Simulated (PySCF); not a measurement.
# C2H2O: excited-state relaxation, vibronic structure

Aim: compute the excited-state relaxation, vibronic structure of C2H2O (`C=C=O`).

Programs: PySCF 2.14.0, with routines of our own; each step states its level. All values are computed. Atoms count from 0.

**Experimental background.**

Microwave spectroscopy of gaseous ketene gives, as compiled rm(ρ) parameters, C=C = 1.3140 ± 0.0062 Å, C=O = 1.1600 ± 0.0058 Å, C–H = 1.0740 ± 0.0019 Å and an H–C–H angle of 121.58 ± 0.29° [1]. The corresponding substitution (rs) values are C–H = 1.0825 ± 0.0015 Å and H–C–H = 122.56 ± 0.01° [1]. The two sets differ by 0.0085 Å and 0.98°, more than their quoted uncertainties, because the two conventions treat zero-point vibration differently. The compiled gas-phase dipole moment is 1.42 D [2], also given as 1.422 D [3].

In an argon matrix at 4 K, infrared spectra of the products of 2-cyclopentenone pyrolysis at 1300 K show the ν₂ band, the antisymmetric C=C=O stretch, at 2142 cm⁻¹, close to the band of carbon monoxide, and a weaker ketene band at 1380 cm⁻¹ [7]; the position of the latter suits the CH₂ scissoring mode. For CH₂C¹⁸O, formed in a co-deposited C₂H₂ + ¹⁸O₂ + H ice at 10 K, reflection–absorption infrared spectroscopy places ν₂ at 2106 cm⁻¹ [6]. The difference of 36 cm⁻¹ combines the isotopic redshift with the change of surroundings, so it is not a pure isotope shift. These are anharmonic fundamentals; a harmonic calculation should place ν₂ higher by a few tens of cm⁻¹.

The compiled enthalpy of combustion of the gas to CO₂ and liquid water is −1025.4 kJ/mol [4], with the same figure given for 298.15 K [5]. Combined with the standard formation enthalpies of the products, it implies a formation enthalpy of roughly −47 kJ/mol for gaseous ketene. The compiled formation enthalpies are more negative: −14.6 kcal/mol at 298.15 K [8], equivalent to the −61.1 kJ/mol given at 298 K [9], and −57.99 kJ/mol at 0 K [9]. These are old values, too negative by roughly 13 kJ/mol against modern evaluations, and are unsuitable as benchmarks.

Sources

[1] a printed reference work, on structures of free polyatomic molecules
[2] a printed reference work, on gas-phase electric dipole moments of small molecules
[3] a printed reference work, on electric dipole moments of small molecules
[4] a printed reference work, on combustion and vaporisation enthalpies of simple compounds
[5] a printed reference work, on standard thermochemical data of inorganic and organic substances
[6] "Formation of complex molecules in translucent clouds: Acetaldehyde, vinyl alcohol, ketene, and ethanol via nonenergetic processing of C2H2 ice" (2020, arXiv:2002.06971)
[7] "Thermal Decomposition of 2-Cyclopentenone" (2024, doi:10.1021/acs.jpca.4c05532)
[8] a printed reference work, on thermochemical properties of small carbon compounds
[9] a printed reference work, on gas-phase heats of formation of small molecules

The runs below aren't set against these values.

## 1. The system as given

5 atoms, charge 0, multiplicity 1; geometry from: GFN2-xTB.

## 2. Geometry optimisation at PBE/def2-TZVP

What the job is given:

```
{"job": {"xc": "PBE", "basis": "def2-TZVP", "grid": 1, "kind": "geom"}, "charge": 0, "multiplicity": 1}
C     -0.501155     0.015261     0.150200
C      0.730522    -0.020472    -0.226790
O      1.841199    -0.052777    -0.566428
H     -1.111105    -0.865879     0.135476
H     -0.950838     0.926720     0.490358
```

On the command line:

```sh
> OMP_NUM_THREADS=1 python excited_run.py task.json out
```

One launch serves the whole session: the jobs run in the order shown.

The program printed:

```text
step   0  E = -152.48881534  max force = 0.023555
step   1  E = -152.49019714  max force = 0.003508
step   2  E = -152.49021012  max force = 0.000680
step   3  E = -152.49021093  max force = 0.000250
optimisation converged
```

Run time: 7.6 s. Hardware: 1 thread of Arm Neoverse V1, shared host; peak memory 0.36 GiB.

The steps of the relaxation:

```
step  energy from step 0 (eV)  largest force component (eV/Å)
   0                   0.0000                          1.2112
   1                  -0.0376                          0.1804
   2                  -0.0380                          0.0350
   3                  -0.0380                          0.0129
```

Distances of close pairs at the start and the end, largest changes first:

```
 bond  before (Å)  after (Å)  change (Å)
C0–C1       1.289      1.315      +0.027
C0–H3       1.072      1.087      +0.015
C0–H4       1.072      1.087      +0.015
C1–O2       1.162      1.171      +0.009
```

The next job starts from the end point, and lists it.

```
                         at the end point                 value
  point group (found at 0.08 Å tolerance)                   C2v
rotational constants (GHz, main isotopes)  281.3, 10.188, 9.832
                        dipole moment (D)                  1.42
```

## 3. Excited-state relaxation: TDA PBE/def2-TZVP

What the job is given:

```
{"job": {"kind": "xopt", "state": "S1", "method": "TDA", "freq": true, "xc": "PBE", "basis": "def2-TZVP", "grid": 1}, "charge": 0, "multiplicity": 1}
C     -0.615448     0.001937     0.199732
C      0.638012    -0.025741    -0.198316
O      1.753407    -0.049763    -0.553218
H     -1.208314    -0.909185     0.177583
H     -1.050996     0.935773     0.546633
```

With the program's defaults for keys left out, this is: TDA PBE/def2-TZVP excited-state geometry optimisation, gas phase.

The program printed:

```text
final grid: 20488 points
cycle   1  E = -152.3868822218  dE =  4.068e-01  |g| = 7.336e-01  |ddm| = 1.938e+00
cycle   2  E = -151.7984755280  dE =  5.884e-01  |g| = 1.884e+00  |ddm| = 1.678e+00
cycle   3  E = -152.4430168156  dE = -6.445e-01  |g| = 4.288e-01  |ddm| = 1.402e+00
cycle   4  E = -152.4861808186  dE = -4.316e-02  |g| = 1.263e-01  |ddm| = 3.252e-01
cycle   5  E = -152.4896392117  dE = -3.458e-03  |g| = 4.532e-02  |ddm| = 1.117e-01
cycle   6  E = -152.4901886200  dE = -5.494e-04  |g| = 8.691e-03  |ddm| = 4.188e-02
cycle   7  E = -152.4902108647  dE = -2.224e-05  |g| = 4.608e-04  |ddm| = 7.215e-03
cycle   8  E = -152.4902109270  dE = -6.232e-08  |g| = 1.229e-04  |ddm| = 5.614e-04
cycle   9  E = -152.4902109308  dE = -3.785e-09  |g| = 6.291e-06  |ddm| = 1.116e-04
cycle  10  E = -152.4902109308  dE = -1.094e-11  |g| = 2.146e-06  |ddm| = 8.784e-06
converged SCF energy = -152.4902109308

vertical S1 at the ground-state geometry: 3.8078 eV
step    E(state)/Eh    max force   excitation/eV  root
  0    -152.34883364   0.084880     3.8110      1
  1    -152.35935457   0.018616     3.2944      1
  2    -152.36207202   0.029342     3.1944      1
  3    -152.36945286   0.046222     2.8865      1
  4    -152.38184844   0.033702     2.1403      1
  5    -152.06946977   0.090759     8.1194      1
  6    -152.39108462   0.013746     0.9048      1
  7    -152.39172705   0.003628     1.0790      1
  8    -152.39177089   0.000879     1.0104      1
  9    -152.39177374   0.000355     1.0085      1
optimisation converged
vertical emission 1.0085 eV, adiabatic 2.6786 eV, Stokes shift 2.7993 eV, reorganisation 1.1292 (excited) and 1.6701 eV (ground)
zero-point change 0.0213 eV, 0-0 energy 2.6999 eV
frequencies of the excited state (cm-1): 458 583 997 1118 1191 1406 1778 3054 3203
```

Wall time 3 min (1 thread of Arm Neoverse V1, shared host); peak memory 0.41 GiB.

Warnings kept with the result: 1 SCF or response steps did not converge.

From this job:

```
                 quantity    value
  vertical absorption, S1  3.81 eV
     adiabatic energy, S1  2.68 eV
    vertical emission, S1  1.01 eV
         Stokes shift, S1  2.80 eV
geometry moved (RMSD), S1  0.359 Å
```

Bonds of the start that changed most:

```
 bond  start (Å)  end (Å)
C0–C1      1.315    1.428
C1–O2      1.171    1.201
C0–H3      1.087    1.094
C0–H4      1.087    1.087
```

## 4. Excited-state relaxation: UKS PBE/def2-TZVP

What the job is given:

```
{"job": {"kind": "xopt", "state": "T1", "method": "UKS", "freq": true, "xc": "PBE", "basis": "def2-TZVP", "grid": 1}, "charge": 0, "multiplicity": 1}
C     -0.615448     0.001937     0.199732
C      0.638012    -0.025741    -0.198316
O      1.753407    -0.049763    -0.553218
H     -1.208314    -0.909185     0.177583
H     -1.050996     0.935773     0.546633
```

With the program's defaults for keys left out, this is: UKS PBE/def2-TZVP excited-state geometry optimisation, gas phase.

The program printed:

```text
final grid: 20488 points
cycle   1  E = -152.3868822218  dE =  4.068e-01  |g| = 7.336e-01  |ddm| = 1.938e+00
cycle   2  E = -151.7984755280  dE =  5.884e-01  |g| = 1.884e+00  |ddm| = 1.678e+00
cycle   3  E = -152.4430168156  dE = -6.445e-01  |g| = 4.288e-01  |ddm| = 1.402e+00
cycle   4  E = -152.4861808186  dE = -4.316e-02  |g| = 1.263e-01  |ddm| = 3.252e-01
cycle   5  E = -152.4896392117  dE = -3.458e-03  |g| = 4.532e-02  |ddm| = 1.117e-01
cycle   6  E = -152.4901886200  dE = -5.494e-04  |g| = 8.691e-03  |ddm| = 4.188e-02
cycle   7  E = -152.4902108647  dE = -2.224e-05  |g| = 4.608e-04  |ddm| = 7.215e-03
cycle   8  E = -152.4902109270  dE = -6.232e-08  |g| = 1.229e-04  |ddm| = 5.614e-04
cycle   9  E = -152.4902109308  dE = -3.785e-09  |g| = 6.291e-06  |ddm| = 1.116e-04
cycle  10  E = -152.4902109308  dE = -1.094e-11  |g| = 2.146e-06  |ddm| = 8.784e-06
converged SCF energy = -152.4902109308

vertical T1 at the ground-state geometry: 3.5114 eV
step    E(state)/Eh    max force   <S^2>
  0    -152.35920609   0.096242    2.0043
  1    -152.37024017   0.017926    2.0050
  2    -152.37274732   0.028667    2.0049
  3    -152.37963951   0.045710    2.0049
  4    -152.39190005   0.036332    2.0050
  5    -152.38274450   0.058664    2.0066
  6    -152.40361765   0.009765    2.0055
  7    -152.40388804   0.004879    2.0054
  8    -152.40391953   0.001374    2.0054
  9    -152.40392376   0.000290    2.0054
optimisation converged
vertical emission 0.5732 eV, adiabatic 2.3480 eV, Stokes shift 2.9381 eV, reorganisation 1.1634 (excited) and 1.7748 eV (ground)
zero-point change -0.0323 eV, 0-0 energy 2.3157 eV
frequencies of the excited state (cm-1): 382 444 784 969 1045 1387 1719 3016 3178
```

Wall time 90 s (1 thread of Arm Neoverse V1, shared host); peak memory 0.41 GiB.

In short:

```
                                     quantity    value
vertical gap at the ground-state geometry, T1  3.51 eV
                         adiabatic energy, T1  2.35 eV
     vertical gap at the relaxed geometry, T1  0.57 eV
               difference of the two gaps, T1  2.94 eV
                    geometry moved (RMSD), T1  0.369 Å
```

Bonds of the start that changed most:

```
 bond  start (Å)  end (Å)
C0–C1      1.315    1.434
C1–O2      1.171    1.206
C0–H3      1.087    1.098
C0–H4      1.087    1.089
```

## 5. Vibronic structure: TDA PBE/def2-TZVP

What the job is given:

```
{"job": {"kind": "vib", "tda": true, "freq": true, "xc": "PBE", "basis": "def2-TZVP", "grid": 1}, "charge": 0, "multiplicity": 1}
C     -0.615448     0.001937     0.199732
C      0.638012    -0.025741    -0.198316
O      1.753407    -0.049763    -0.553218
H     -1.208314    -0.909185     0.177583
H     -1.050996     0.935773     0.546633
```

Method: TDA PBE/def2-TZVP vertical-gradient vibronic structure (displaced harmonic oscillators, Condon), gas phase.

The program printed:

```text
final grid: 20488 points
cycle   1  E = -152.3868822218  dE =  4.068e-01  |g| = 7.336e-01  |ddm| = 1.938e+00
cycle   2  E = -151.7984755280  dE =  5.884e-01  |g| = 1.884e+00  |ddm| = 1.678e+00
cycle   3  E = -152.4430168156  dE = -6.445e-01  |g| = 4.288e-01  |ddm| = 1.402e+00
cycle   4  E = -152.4861808186  dE = -4.316e-02  |g| = 1.263e-01  |ddm| = 3.252e-01
cycle   5  E = -152.4896392117  dE = -3.458e-03  |g| = 4.532e-02  |ddm| = 1.117e-01
cycle   6  E = -152.4901886200  dE = -5.494e-04  |g| = 8.691e-03  |ddm| = 4.188e-02
cycle   7  E = -152.4902108647  dE = -2.224e-05  |g| = 4.608e-04  |ddm| = 7.215e-03
cycle   8  E = -152.4902109270  dE = -6.232e-08  |g| = 1.229e-04  |ddm| = 5.614e-04
cycle   9  E = -152.4902109308  dE = -3.785e-09  |g| = 6.291e-06  |ddm| = 1.116e-04
cycle  10  E = -152.4902109308  dE = -1.094e-11  |g| = 2.146e-06  |ddm| = 8.784e-06
converged SCF energy = -152.4902109308

Singlet excitations (eV, f): 3.808 (0.0000)  6.674 (0.0176)  7.696 (0.0514)  8.317 (0.0036)  8.444 (0.0000)  8.903 (0.0000)

State S1  3.8078 eV  f = 0.00000  H->L 1.00
  relaxed dipole 2.007 D, largest gradient of the excitation energy 0.0656 Eh/bohr
  mode    cm-1        S   lambda/meV  Raman
    5   1138.8    1.6887     238.4   1.000
    8   3122.7    0.0278      10.8   0.124
    6   1355.9    0.0059       1.0   0.005
  reorganisation energy 0.2502 eV, total S 1.723, 0-0 3.5576 eV
  absorption maximum 3.700 eV, width 0.436 eV

State S2  6.6735 eV  f = 0.01761  H->L+2 1.00
  relaxed dipole 0.635 D, largest gradient of the excitation energy 0.0784 Eh/bohr
  mode    cm-1        S   lambda/meV  Raman
    7   2173.1    0.2340      63.1   1.000
    6   1355.9    0.3210      54.0   0.534
    8   3122.7    0.1065      41.2   0.939
    5   1138.8    0.0196       2.8   0.023
  reorganisation energy 0.1610 eV, total S 0.681, 0-0 6.5125 eV
  absorption maximum 6.513 eV, width 0.038 eV

State S3  7.6957 eV  f = 0.05137  H->L+1 0.57, H-1->L 0.37
  relaxed dipole 1.389 D, largest gradient of the excitation energy 0.0958 Eh/bohr
  mode    cm-1        S   lambda/meV  Raman
    5   1138.8    2.3936     337.9   1.000
    8   3122.7    0.0477      18.5   0.150
    7   2173.1    0.0485      13.1   0.074
    6   1355.9    0.0081       1.4   0.005
  reorganisation energy 0.3709 eV, total S 2.498, 0-0 7.3248 eV
  absorption maximum 7.607 eV, width 0.444 eV

State T1  3.4102 eV  f = 0.00000  H->L 1.00
  relaxed dipole 2.161 D, largest gradient of the excitation energy 0.0696 Eh/bohr
  mode    cm-1        S   lambda/meV  Raman
    5   1138.8    1.6827     237.6   1.000
    8   3122.7    0.0258      10.0   0.115
  reorganisation energy 0.2489 eV, total S 1.715, 0-0 3.1613 eV
  absorption maximum 3.303 eV, width 0.436 eV
```

Wall time 4.1 s (1 thread of Arm Neoverse V1, shared host); peak memory 0.41 GiB.

## 6. What came out

```
                                                                                        quantity                     value
                                                                                     point group                       C2v
                                                            rotational constants (main isotopes)   281.34, 10.19, 9.83 GHz
                                             vertical absorption, S1 (step 3, TDA PBE/def2-TZVP)                   3.81 eV
                                                adiabatic energy, S1 (step 3, TDA PBE/def2-TZVP)                   2.68 eV
                                               vertical emission, S1 (step 3, TDA PBE/def2-TZVP)                   1.01 eV
                                                    Stokes shift, S1 (step 3, TDA PBE/def2-TZVP)                   2.80 eV
                       vertical gap at the ground-state geometry, T1 (step 4, UKS PBE/def2-TZVP)                   3.51 eV
                                                adiabatic energy, T1 (step 4, UKS PBE/def2-TZVP)                   2.35 eV
                            vertical gap at the relaxed geometry, T1 (step 4, UKS PBE/def2-TZVP)                   0.57 eV
                                      difference of the two gaps, T1 (step 4, UKS PBE/def2-TZVP)                   2.94 eV
S1: vertical, reorganisation, 0-0, total S (step 5, TDA PBE/def2-TZVP, modes from PBE/def2-TZVP)  3.81, 0.25, 3.56 eV; 1.7
S2: vertical, reorganisation, 0-0, total S (step 5, TDA PBE/def2-TZVP, modes from PBE/def2-TZVP)  6.67, 0.16, 6.51 eV; 0.7
S3: vertical, reorganisation, 0-0, total S (step 5, TDA PBE/def2-TZVP, modes from PBE/def2-TZVP)  7.70, 0.37, 7.32 eV; 2.5
```

In words: The optimisation took 3 steps and gained 0.038 eV; among the bonded pairs, C0–C1 changed most, from 1.289 to 1.315 Å. In step 3 (excited-state relaxation), among the bonds C0–C1 changes most, from 1.315 to 1.428 Å. The atoms move far more than that, so angles or torsions carry the main change. In step 4 the gap at the relaxed geometry is under 0.8 eV, where a single closed-shell reference fails, so that gap and differences built on it are unreliable. In step 4 (excited-state relaxation), among the bonds C0–C1 changes most, from 1.315 to 1.434 Å. The vibronic model keeps the ground-state modes and shifts them along the gradient alone, so it can miss much of the relaxation that a full optimisation finds. ΔSCF (UKS) and response values aren't on one footing and may follow different states, so their differences aren't method errors alone, and singlets and triplets from the two don't rank.
